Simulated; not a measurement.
# Tetrafluoromethane (CF₄): one species, many methods

Aim: compute tetrafluoromethane (CF₄) with functionals from several rungs and with coupled cluster. The yardstick is the atomisation energy at the CCSD(T) limit.

Computed with an electronic-structure code, Gaussian basis. Level: functionals in def2-TZVPP, the program's frozen cores in correlated methods.

The runs, in order: LDA (SPW92), PBE-D4, revPBE-D4, BLYP-D4, r2SCAN-D4, B97M-V, PBE0-D4, B3LYP-D4, r2SCANh-D4, r2SCAN0-D4, HSE06-D4, BHLYP-D4, CAM-B3LYP-D4, LC-ωPBE, ωB97X-V, ωB97M-V, B2PLYP, PBE-QIDH; CCSD(T)/def2-SVP; CCSD(T)/def2-TZVPP; MP2/def2-QZVPP; extrapolation to the limit; RPA on PBE.

**What was measured.**

Reference works give the enthalpy of formation of the gas from the elements as −933.03 kJ/mol under standard conditions [1] and as −933.2 kJ/mol [2]; a compiled value for 0 K is −927.9 kJ/mol [3]. The last is the closest to a calculated reaction energy, but it still contains zero-point motion. That of the molecule amounts to roughly 45 kJ/mol and is offset only in part by that of the elements.

The mean static polarisability, from the dielectric constant, is compiled as 4.270 × 10⁻⁴⁰ C² m² J⁻¹ [5]. A compiled polarisability volume of 38.38 × 10⁻²⁵ cm³ [6] is the same quantity in other units, and the two agree. A dielectric measurement also takes in the vibrational polarisation, which is large for the strongly polar C–F bonds, so a purely electronic polarisability at fixed nuclei lies lower.

The compiled proton affinity is 529.3 kJ/mol [4]. X-ray photoelectron spectroscopy of the free molecule gave a C 1s binding energy of 301.8 ± 0.2 eV, a compiled value from work of 1970 [7].

Two values are less secure. The compiled F 1s binding energy, 695.0 ± 0.2 eV by the same technique [7], is an old one and lies somewhat below later determinations. The first ionisation energy is compiled as 16.0 eV [8], but CF₄⁺ dissociates promptly to CF₃⁺ and F, so this figure is unsuitable for comparison with an adiabatic energy.

Sources

[1] a printed reference work, on standard thermodynamic data of inorganic and organic substances
[2] a printed reference work, on thermochemical and physical properties of inorganic compounds
[3] a printed reference work, on standard thermodynamic properties of substances
[4] a printed reference work, on gas-phase proton affinities of small molecules
[5] a printed reference work, on molecular polarisabilities and hyperpolarisabilities of small molecules
[6] a printed reference work, on physical properties of adsorbate gases and vapors
[7] a printed reference work, on core-level binding energies of small gas molecules
[8] a printed reference work, on ionization and energy loss in detector gases

Compared below:

Active Thermochemical Tables 1.112 reports, for the gas of CF4 at 298.15 K: enthalpy of formation -933.38 ± 0.27 kJ/mol.

The runs below are set against these values where they give the same quantity.

## (1) Structure used throughout

An earlier PBE0-D4 in a triple-zeta def2 set relaxation fixed the geometry.

SMILES `FC(F)(F)F`, 5 atoms, charge 0, spin multiplicity 1.

Atoms are counted from 1 here; the program's logs count them from 0.

Bond lengths: F1–C2 1.318 Å, C2–F3 1.318 Å, C2–F4 1.318 Å, C2–F5 1.318 Å. Angles: F1–C2–F3 109.5°, F1–C2–F4 109.5°, F1–C2–F5 109.5°, F3–C2–F4 109.5°, F3–C2–F5 109.5°, F4–C2–F5 109.5°.

## (2) LDA

This LDA is Slater exchange with PW92 correlation.

Contents of in.yaml:

```yaml
crystal:
  periodic: [false, false, false]
  atoms:
    - {symbol: F, position_ang: [-0.850137, 0.025330, 0.989547]}
    - {symbol: C, position_ang: [0.009980, -0.014741, -0.008300]}
    - {symbol: F, position_ang: [1.157519, -0.501286, 0.420103]}
    - {symbol: F, position_ang: [-0.464021, -0.786022, -0.966188]}
    - {symbol: F, position_ang: [0.196559, 1.203017, -0.476662]}
basis:
  gaussian: {orbitals: def2-TZVPP}
hamiltonian: {xc: lda}
output: {orbitals: {seedname: orbitals}}
```

Output:

```text
Functional definition: SPW92
  name "SPW92"
  cite "Dirac, Proc. Camb. Phil. Soc. 26, 376 (1930) doi:10.1017/S0305004100016108"
  cite "Slater, Phys. Rev. 81, 385 (1951) doi:10.1103/PhysRev.81.385"
  cite "Perdew & Wang, Phys. Rev. B 45, 13244 (1992) doi:10.1103/PhysRevB.45.13244"
  exchange = slater_x
  correlation = pw_c
804 factors; their error is unknown
mean field evaluation 1: about -11830.2797 eV, gradient 4.4e1 eV
mean field evaluation 2: about -11825.6052 eV, gradient 7.6e1 eV
mean field evaluation 4: about -11832.5538 eV, gradient 1.3e0 eV
mean field evaluation 8: about -11832.5423 eV, gradient 2.9e-1 eV
mean field -11832.54240403 eV, -434.8379129627 hartree, gradient 4.3e-5 eV, S^2 0.000000; 0 other end points of the search recorded, 0 dependent functions left out
reference -11832.54241964 eV, -434.8379135364 hartree; 21, 21 occupied and 134, 134 virtual orbitals, 804 factors
Total energy: -11832.54241964 eV, -434.8379135364 hartree
```

Run time: 0.9 s. Hardware: 2 threads, shared host.

With the free atoms at this level, -11806.558 eV in sum, the atomisation energy is 25.984 eV. HOMO -10.59 eV, LUMO 1.54 eV.

## (3) PBE-D4 (GGA)

in.yaml, as its differences from that of step 2:

```diff
@@ -10,3 +10,3 @@
   gaussian: {orbitals: def2-TZVPP}
-hamiltonian: {xc: lda}
-output: {orbitals: {seedname: orbitals}}
+hamiltonian: {xc: pbe, dispersion: d4}
+output: {forces: true, orbitals: {seedname: orbitals}}
```

Output (excerpt; [...] marks lines left out):

```text
Functional definition: PBE
  name "PBE"
  cite "Perdew, Burke & Ernzerhof, Phys. Rev. Lett. 77, 3865 (1996) doi:10.1103/PhysRevLett.77.3865"
  parent pbe
[...]
804 factors; their error is unknown
[...]
mean field -11898.86371201 eV, -437.2751760770 hartree, gradient 5.6e-6 eV, S^2 0.000000; 0 other end points of the search recorded, 0 dependent functions left out
[...]
Atom 1 at     0.009980    -0.014741    -0.008300 Å, force    -0.000004     0.000006    -0.000021 eV/Å
Atom 2 at     1.157519    -0.501286     0.420103 Å, force     0.942401    -0.399567     0.351813 eV/Å
Atom 3 at    -0.464021    -0.786022    -0.966188 Å, force    -0.389257    -0.633391    -0.786630 eV/Å
Atom 4 at     0.196559     1.203017    -0.476662 Å, force     0.153222     1.000041    -0.384622 eV/Å
Dipole moment:     0.000000    -0.000000     0.000001 e Å
```

It took 1.6 s on 2 threads, shared host.

With the free atoms at this level, -11877.021 eV in sum, the atomisation energy is 21.902 eV. HOMO -10.32 eV, LUMO 1.74 eV.

## (4) revPBE-D4 (GGA)

in.yaml, as its differences from that of step 3:

```diff
@@ -10,3 +10,3 @@
   gaussian: {orbitals: def2-TZVPP}
-hamiltonian: {xc: pbe, dispersion: d4}
-output: {forces: true, orbitals: {seedname: orbitals}}
+hamiltonian: {xc: {name: revPBE}, dispersion: d4}
+output: {orbitals: {seedname: orbitals}}
```

Output (excerpt; [...] marks lines left out):

```text
Functional definition: revPBE
  name "revPBE"
  cite "Zhang & Yang, Phys. Rev. Lett. 80, 890 (1998) doi:10.1103/PhysRevLett.80.890"
  cite "Perdew, Burke & Ernzerhof, Phys. Rev. Lett. 77, 3865 (1996) doi:10.1103/PhysRevLett.77.3865"
[...]
804 factors; their error is unknown
[...]
mean field -11906.10360327 eV, -437.5412371732 hartree, gradient 6.3e-5 eV, S^2 0.000000; 0 other end points of the search recorded, 0 dependent functions left out
reference -11906.10362483 eV, -437.5412379657 hartree; 21, 21 occupied and 134, 134 virtual orbitals, 804 factors
Total energy: -11906.35101328 eV, -437.5503293234 hartree
```

Run time: 1.4 s. Hardware: 2 threads, shared host.

Atomisation energy: 20.824 eV (free atoms -11885.527 eV, run apart). HOMO -10.22 eV, LUMO 1.89 eV.

## (5) BLYP-D4 (GGA)

in.yaml, as its differences from that of step 4:

```diff
@@ -10,3 +10,3 @@
   gaussian: {orbitals: def2-TZVPP}
-hamiltonian: {xc: {name: revPBE}, dispersion: d4}
+hamiltonian: {xc: {name: BLYP}, dispersion: d4}
 output: {orbitals: {seedname: orbitals}}
```

Output (excerpt; [...] marks lines left out):

```text
Functional definition: BLYP
  name "BLYP"
  cite "Becke, Phys. Rev. A 38, 3098 (1988) doi:10.1103/PhysRevA.38.3098"
  cite "Lee, Yang & Parr, Phys. Rev. B 37, 785 (1988) doi:10.1103/PhysRevB.37.785"
[...]
804 factors; their error is unknown
[...]
mean field -11909.05549164 eV, -437.6497170700 hartree, gradient 8.8e-5 eV, S^2 0.000000; 0 other end points of the search recorded, 0 dependent functions left out
reference -11909.05568170 eV, -437.6497240547 hartree; 21, 21 occupied and 134, 134 virtual orbitals, 804 factors
Total energy: -11909.19668180 eV, -437.6549057128 hartree
```

Wall time 1.4 s (2 threads, shared host).

With the free atoms at this level, -11888.383 eV in sum, the atomisation energy is 20.814 eV. HOMO -10.28 eV, LUMO 1.64 eV.

## (6) r2SCAN-D4 (meta-GGA)

in.yaml, as its differences from that of step 5:

```diff
@@ -10,3 +10,3 @@
   gaussian: {orbitals: def2-TZVPP}
-hamiltonian: {xc: {name: BLYP}, dispersion: d4}
-output: {orbitals: {seedname: orbitals}}
+hamiltonian: {xc: r2scan, dispersion: d4}
+output: {forces: true, orbitals: {seedname: orbitals}}
```

Output (excerpt; [...] marks lines left out):

```text
Functional definition: r2SCAN
  name "r2SCAN"
  cite "Furness, Kaplan, Ning, Perdew & Sun, J. Phys. Chem. Lett. 11, 8208 (2020) doi:10.1021/acs.jpclett.0c02405"
  cite "Furness, Kaplan, Ning, Perdew & Sun, J. Phys. Chem. Lett. 11, 9248 (2020) doi:10.1021/acs.jpclett.0c03077"
  parent r2scan
[...]
804 factors; their error is unknown
[...]
Atom 1 at     0.009980    -0.014741    -0.008300 Å, force    -0.000004     0.000006    -0.000020 eV/Å
Atom 2 at     1.157519    -0.501286     0.420103 Å, force     0.343395    -0.145594     0.128190 eV/Å
Atom 3 at    -0.464021    -0.786022    -0.966188 Å, force    -0.141833    -0.230788    -0.286621 eV/Å
Atom 4 at     0.196559     1.203017    -0.476662 Å, force     0.055830     0.364382    -0.140142 eV/Å
Dipole moment:     0.000000    -0.000000     0.000001 e Å
```

Wall time 2.4 s (2 threads, shared host).

Atomisation energy: 20.938 eV (free atoms -11884.395 eV, run apart). HOMO -10.91 eV, LUMO 2.57 eV.

## (7) B97M-V (meta-GGA)

in.yaml, as its differences from that of step 6:

```diff
@@ -10,3 +10,3 @@
   gaussian: {orbitals: def2-TZVPP}
-hamiltonian: {xc: r2scan, dispersion: d4}
-output: {forces: true, orbitals: {seedname: orbitals}}
+hamiltonian: {xc: {name: B97M-V}}
+output: {orbitals: {seedname: orbitals}}
```

Output (excerpt; [...] marks lines left out):

```text
Functional definition: B97M-V
  name "B97M-V"
  cite "Mardirossian & Head-Gordon, J. Chem. Phys. 142, 074111 (2015) doi:10.1063/1.4907719"
  cite "Becke, J. Chem. Phys. 107, 8554 (1997) doi:10.1063/1.475007"
  cite "Vydrov & Van Voorhis, J. Chem. Phys. 133, 244103 (2010) doi:10.1063/1.3521275"
  # Of w^i u^j: cxij and so on, Table III.
[...]
  gx(w, u) = cx00 + cx01*u + cx02*u^2 + (cx10 + cx11*u)*w
[...]
  gos(w, u) = cos00 + cos01*u + cos03*u^3 + cos10*w + cos32*w^3*u^2
[...]
      + integral(e_c_pw_mod_opposite_spin*gos(b97_w_opposite, b97_u_opposite)) + vv10(b, c)
804 factors; their error is unknown
[...]
mean field -11906.27442561 eV, -437.5475147787 hartree, gradient 2.6e-5 eV, S^2 0.000000; 0 other end points of the search recorded, 0 dependent functions left out
reference -11906.27445198 eV, -437.5475157474 hartree; 21, 21 occupied and 134, 134 virtual orbitals, 804 factors
Total energy: -11906.27445198 eV, -437.5475157474 hartree
```

It took 3.4 s on 2 threads, shared host.

With the free atoms at this level, -11885.574 eV in sum, the atomisation energy is 20.700 eV. HOMO -11.09 eV, LUMO 2.17 eV.

## (8) PBE0-D4 (hybrid)

in.yaml, as its differences from that of step 7:

```diff
@@ -10,3 +10,3 @@
   gaussian: {orbitals: def2-TZVPP}
-hamiltonian: {xc: {name: B97M-V}}
+hamiltonian: {xc: pbe0, dispersion: d4}
 output: {orbitals: {seedname: orbitals}}
```

Output (excerpt; [...] marks lines left out):

```text
Functional definition: PBE0
  name "PBE0"
  cite "Adamo & Barone, J. Chem. Phys. 110, 6158 (1999) doi:10.1063/1.478522"
  cite "Perdew, Burke & Ernzerhof, Phys. Rev. Lett. 77, 3865 (1996) doi:10.1103/PhysRevLett.77.3865"
  parent pbe
[...]
804 factors; their error is unknown
[...]
mean field -11898.81171294 eV, -437.2732651464 hartree, gradient 5.4e-6 eV, S^2 0.000000; 0 other end points of the search recorded, 0 dependent functions left out
reference -11898.81172525 eV, -437.2732655987 hartree; 21, 21 occupied and 134, 134 virtual orbitals, 804 factors
Total energy: -11898.85990702 eV, -437.2750362459 hartree
```

It took 2 s on 2 threads, shared host; peak memory 0.3 GiB.

With the free atoms at this level, -11878.044 eV in sum, the atomisation energy is 20.816 eV. HOMO -12.61 eV, LUMO 2.76 eV.

## (9) B3LYP-D4 (hybrid)

B3LYP here takes the VWN-RPA correlation.

in.yaml, as its differences from that of step 8:

```diff
@@ -10,3 +10,3 @@
   gaussian: {orbitals: def2-TZVPP}
-hamiltonian: {xc: pbe0, dispersion: d4}
-output: {orbitals: {seedname: orbitals}}
+hamiltonian: {xc: {name: B3LYP}, dispersion: d4}
+output: {forces: true, orbitals: {seedname: orbitals}}
```

Output (excerpt; [...] marks lines left out):

```text
Functional definition: B3LYP
  name "B3LYP"
  cite "Stephens, Devlin, Chabalowski & Frisch, J. Phys. Chem. 98, 11623 (1994) doi:10.1021/j100096a001"
  cite "Becke, Phys. Rev. A 38, 3098 (1988) doi:10.1103/PhysRevA.38.3098"
  cite "Lee, Yang & Parr, Phys. Rev. B 37, 785 (1988) doi:10.1103/PhysRevB.37.785"
  cite "Vosko, Wilk & Nusair, Can. J. Phys. 58, 1200 (1980) doi:10.1139/p80-159"
[...]
804 factors; their error is unknown
[...]
Atom 1 at     0.009980    -0.014741    -0.008300 Å, force    -0.000004     0.000006    -0.000019 eV/Å
Atom 2 at     1.157519    -0.501286     0.420103 Å, force     0.407169    -0.172634     0.151998 eV/Å
Atom 3 at    -0.464021    -0.786022    -0.966188 Å, force    -0.168175    -0.273653    -0.339856 eV/Å
Atom 4 at     0.196559     1.203017    -0.476662 Å, force     0.066199     0.432060    -0.166171 eV/Å
Dipole moment:     0.000000    -0.000000     0.000001 e Å
```

Run time: 2.9 s. Hardware: 2 threads, shared host; peak memory 0.29 GiB.

Atomisation energy: 20.413 eV (free atoms -11889.745 eV, run apart). HOMO -12.29 eV, LUMO 2.27 eV.

## (10) r2SCANh-D4 (hybrid)

in.yaml, as its differences from that of step 9:

```diff
@@ -10,3 +10,3 @@
   gaussian: {orbitals: def2-TZVPP}
-hamiltonian: {xc: {name: B3LYP}, dispersion: d4}
-output: {forces: true, orbitals: {seedname: orbitals}}
+hamiltonian: {xc: {name: r2SCANh}, dispersion: d4}
+output: {orbitals: {seedname: orbitals}}
```

Output (excerpt; [...] marks lines left out):

```text
Functional definition: r2SCANh
  name "r2SCANh"
  cite "Bursch, Neugebauer, Ehlert & Grimme, J. Chem. Phys. 156, 134105 (2022) doi:10.1063/5.0086040"
  cite "Furness, Kaplan, Ning, Perdew & Sun, J. Phys. Chem. Lett. 11, 8208 (2020) doi:10.1021/acs.jpclett.0c02405"
  cite "Furness, Kaplan, Ning, Perdew & Sun, J. Phys. Chem. Lett. 11, 9248 (2020) doi:10.1021/acs.jpclett.0c03077"
  parent r2scan
[...]
804 factors; their error is unknown
[...]
mean field -11904.66556340 eV, -437.4883901828 hartree, gradient 1.7e-5 eV, S^2 0.000000; 0 other end points of the search recorded, 0 dependent functions left out
reference -11904.66556738 eV, -437.4883903292 hartree; 21, 21 occupied and 134, 134 virtual orbitals, 804 factors
Total energy: -11904.67991288 eV, -437.4889175166 hartree
```

It took 2.9 s on 2 threads, shared host; peak memory 0.32 GiB.

With the free atoms at this level, -11884.109 eV in sum, the atomisation energy is 20.571 eV. HOMO -11.76 eV, LUMO 2.88 eV.

## (11) r2SCAN0-D4 (hybrid)

in.yaml, as its differences from that of step 10:

```diff
@@ -10,3 +10,3 @@
   gaussian: {orbitals: def2-TZVPP}
-hamiltonian: {xc: {name: r2SCANh}, dispersion: d4}
+hamiltonian: {xc: {name: r2SCAN0}, dispersion: d4}
 output: {orbitals: {seedname: orbitals}}
```

Output (excerpt; [...] marks lines left out):

```text
Functional definition: r2SCAN0
  name "r2SCAN0"
  cite "Bursch, Neugebauer, Ehlert & Grimme, J. Chem. Phys. 156, 134105 (2022) doi:10.1063/5.0086040"
  cite "Furness, Kaplan, Ning, Perdew & Sun, J. Phys. Chem. Lett. 11, 8208 (2020) doi:10.1021/acs.jpclett.0c02405"
  cite "Furness, Kaplan, Ning, Perdew & Sun, J. Phys. Chem. Lett. 11, 9248 (2020) doi:10.1021/acs.jpclett.0c03077"
  parent r2scan
[...]
804 factors; their error is unknown
[...]
mean field -11903.72262590 eV, -437.4537378689 hartree, gradient 7.6e-6 eV, S^2 0.000000; 0 other end points of the search recorded, 0 dependent functions left out
reference -11903.72262927 eV, -437.4537379928 hartree; 21, 21 occupied and 134, 134 virtual orbitals, 804 factors
Total energy: -11903.73836830 eV, -437.4543163913 hartree
```

Wall time 3 s (2 threads, shared host); peak memory 0.32 GiB.

Atomisation energy: 20.042 eV (free atoms -11883.696 eV, run apart). HOMO -13.04 eV, LUMO 3.30 eV.

## (12) HSE06-D4 (hybrid)

HSE06 is the plane-wave form, built on full-range PBE exchange.

in.yaml, as its differences from that of step 11:

```diff
@@ -10,3 +10,3 @@
   gaussian: {orbitals: def2-TZVPP}
-hamiltonian: {xc: {name: r2SCAN0}, dispersion: d4}
+hamiltonian: {xc: hse06, dispersion: d4}
 output: {orbitals: {seedname: orbitals}}
```

Output (excerpt; [...] marks lines left out):

```text
Functional definition: HSE06
  name "HSE06"
  cite "Heyd, Scuseria & Ernzerhof, J. Chem. Phys. 118, 8207 (2003) doi:10.1063/1.1564060"
  cite "Krukau, Vydrov, Izmaylov & Scuseria, J. Chem. Phys. 125, 224106 (2006) doi:10.1063/1.2404663"
  cite "Heyd & Scuseria, J. Chem. Phys. 120, 7274 (2004) doi:10.1063/1.1668634"
  cite "Ernzerhof & Perdew, J. Chem. Phys. 109, 3313 (1998) doi:10.1063/1.476928"
[...]
804 factors; their error is unknown
57 factors; integrals over basis functions are off by at most 2.1e-7 eV
[...]
mean field -11898.34448638 eV, -437.2560948870 hartree, gradient 9.2e-6 eV, S^2 0.000000; 0 other end points of the search recorded, 0 dependent functions left out
reference -11898.34450281 eV, -437.2560954905 hartree; 21, 21 occupied and 134, 134 virtual orbitals, 804 factors
Total energy: -11898.38825172 eV, -437.2577032333 hartree
```

Wall time 2.4 s (2 threads, shared host); peak memory 0.31 GiB.

With the free atoms at this level, -11877.537 eV in sum, the atomisation energy is 20.851 eV. HOMO -12.20 eV, LUMO 2.38 eV.

## (13) BHLYP-D4 (hybrid)

in.yaml, as its differences from that of step 12:

```diff
@@ -10,3 +10,3 @@
   gaussian: {orbitals: def2-TZVPP}
-hamiltonian: {xc: hse06, dispersion: d4}
+hamiltonian: {xc: {name: BHLYP}, dispersion: d4}
 output: {orbitals: {seedname: orbitals}}
```

Output (excerpt; [...] marks lines left out):

```text
Functional definition: BHLYP
  name "BHLYP"
  cite "Becke, J. Chem. Phys. 98, 1372 (1993) doi:10.1063/1.464304"
  cite "Becke, Phys. Rev. A 38, 3098 (1988) doi:10.1103/PhysRevA.38.3098"
  cite "Lee, Yang & Parr, Phys. Rev. B 37, 785 (1988) doi:10.1103/PhysRevB.37.785"
[...]
921 factors; their error is unknown
[...]
mean field -11905.63643354 eV, -437.5240690023 hartree, gradient 4.0e-6 eV, S^2 0.000000; 0 other end points of the search recorded, 0 dependent functions left out
reference -11905.63652587 eV, -437.5240723954 hartree; 21, 21 occupied and 134, 134 virtual orbitals, 921 factors
Total energy: -11905.69700223 eV, -437.5262948606 hartree
```

It took 2.3 s on 2 threads, shared host; peak memory 0.31 GiB.

With the free atoms at this level, -11886.652 eV in sum, the atomisation energy is 19.045 eV. HOMO -14.91 eV, LUMO 3.35 eV.

## (14) CAM-B3LYP-D4 (range-separated)

in.yaml, as its differences from that of step 13:

```diff
@@ -10,3 +10,3 @@
   gaussian: {orbitals: def2-TZVPP}
-hamiltonian: {xc: {name: BHLYP}, dispersion: d4}
+hamiltonian: {xc: {name: CAM-B3LYP}, dispersion: d4}
 output: {orbitals: {seedname: orbitals}}
```

Output (excerpt; [...] marks lines left out):

```text
Functional definition: CAM-B3LYP
  name "CAM-B3LYP"
  cite "Yanai, Tew & Handy, Chem. Phys. Lett. 393, 51 (2004) doi:10.1016/j.cplett.2004.06.011"
  cite "Iikura, Tsuneda, Yanai & Hirao, J. Chem. Phys. 115, 3540 (2001) doi:10.1063/1.1383587"
  cite "Becke, Phys. Rev. A 38, 3098 (1988) doi:10.1103/PhysRevA.38.3098"
  cite "Lee, Yang & Parr, Phys. Rev. B 37, 785 (1988) doi:10.1103/PhysRevB.37.785"
[...]
  # Exact exchange under (alpha + beta erf(omega r))/r, Becke's under what is left of 1/r.
[...]
804 factors; their error is unknown
147 factors; integrals over basis functions are off by at most 4.4e-6 eV
[...]
mean field -11907.40828521 eV, -437.5891833501 hartree, gradient 7.4e-6 eV, S^2 0.000000; 0 other end points of the search recorded, 0 dependent functions left out
reference -11907.40835193 eV, -437.5891858022 hartree; 21, 21 occupied and 134, 134 virtual orbitals, 804 factors
Total energy: -11907.45523361 eV, -437.5909086722 hartree
```

Wall time 2.8 s (2 threads, shared host); peak memory 0.32 GiB.

With the free atoms at this level, -11886.598 eV in sum, the atomisation energy is 20.857 eV. HOMO -14.23 eV, LUMO 3.45 eV.

## (15) LC-ωPBE-D4 (range-separated)

The program lends it the D4 damping of PBE0, so the term is taken off below.

in.yaml, as its differences from that of step 14:

```diff
@@ -10,3 +10,3 @@
   gaussian: {orbitals: def2-TZVPP}
-hamiltonian: {xc: {name: CAM-B3LYP}, dispersion: d4}
+hamiltonian: {xc: {name: LC-wPBE}, dispersion: d4}
 output: {orbitals: {seedname: orbitals}}
```

Output (excerpt; [...] marks lines left out):

```text
WARN the engine holds no damping parameters fitted to this dispersion correction and functional, so the run takes those fitted to pbe0 (hamiltonian.dispersion, under Limitations)
Functional definition: LC-wPBE
  name "LC-wPBE"
  cite "Vydrov & Scuseria, J. Chem. Phys. 125, 234109 (2006) doi:10.1063/1.2409292"
  cite "Heyd & Scuseria, J. Chem. Phys. 120, 7274 (2004) doi:10.1063/1.1668634"
  cite "Ernzerhof & Perdew, J. Chem. Phys. 109, 3313 (1998) doi:10.1063/1.476928"
  cite "Perdew, Burke & Ernzerhof, Phys. Rev. Lett. 77, 3865 (1996) doi:10.1103/PhysRevLett.77.3865"
  parent pbe
[...]
804 factors; their error is unknown
202 factors; integrals over basis functions are off by at most 1.0e-5 eV
[...]
mean field -11903.75569598 eV, -437.4549531720 hartree, gradient 7.0e-6 eV, S^2 0.000000; 0 other end points of the search recorded, 0 dependent functions left out
reference -11903.75569599 eV, -437.4549531721 hartree; 21, 21 occupied and 134, 134 virtual orbitals, 804 factors
Total energy: -11903.80387775 eV, -437.4567238193 hartree
```

Run time: 1.9 s. Hardware: 2 threads, shared host.

Atomisation energy: 21.050 eV (free atoms -11882.706 eV, run apart). HOMO -15.46 eV, LUMO 5.07 eV.

(Part 1 of 2 ends here.)
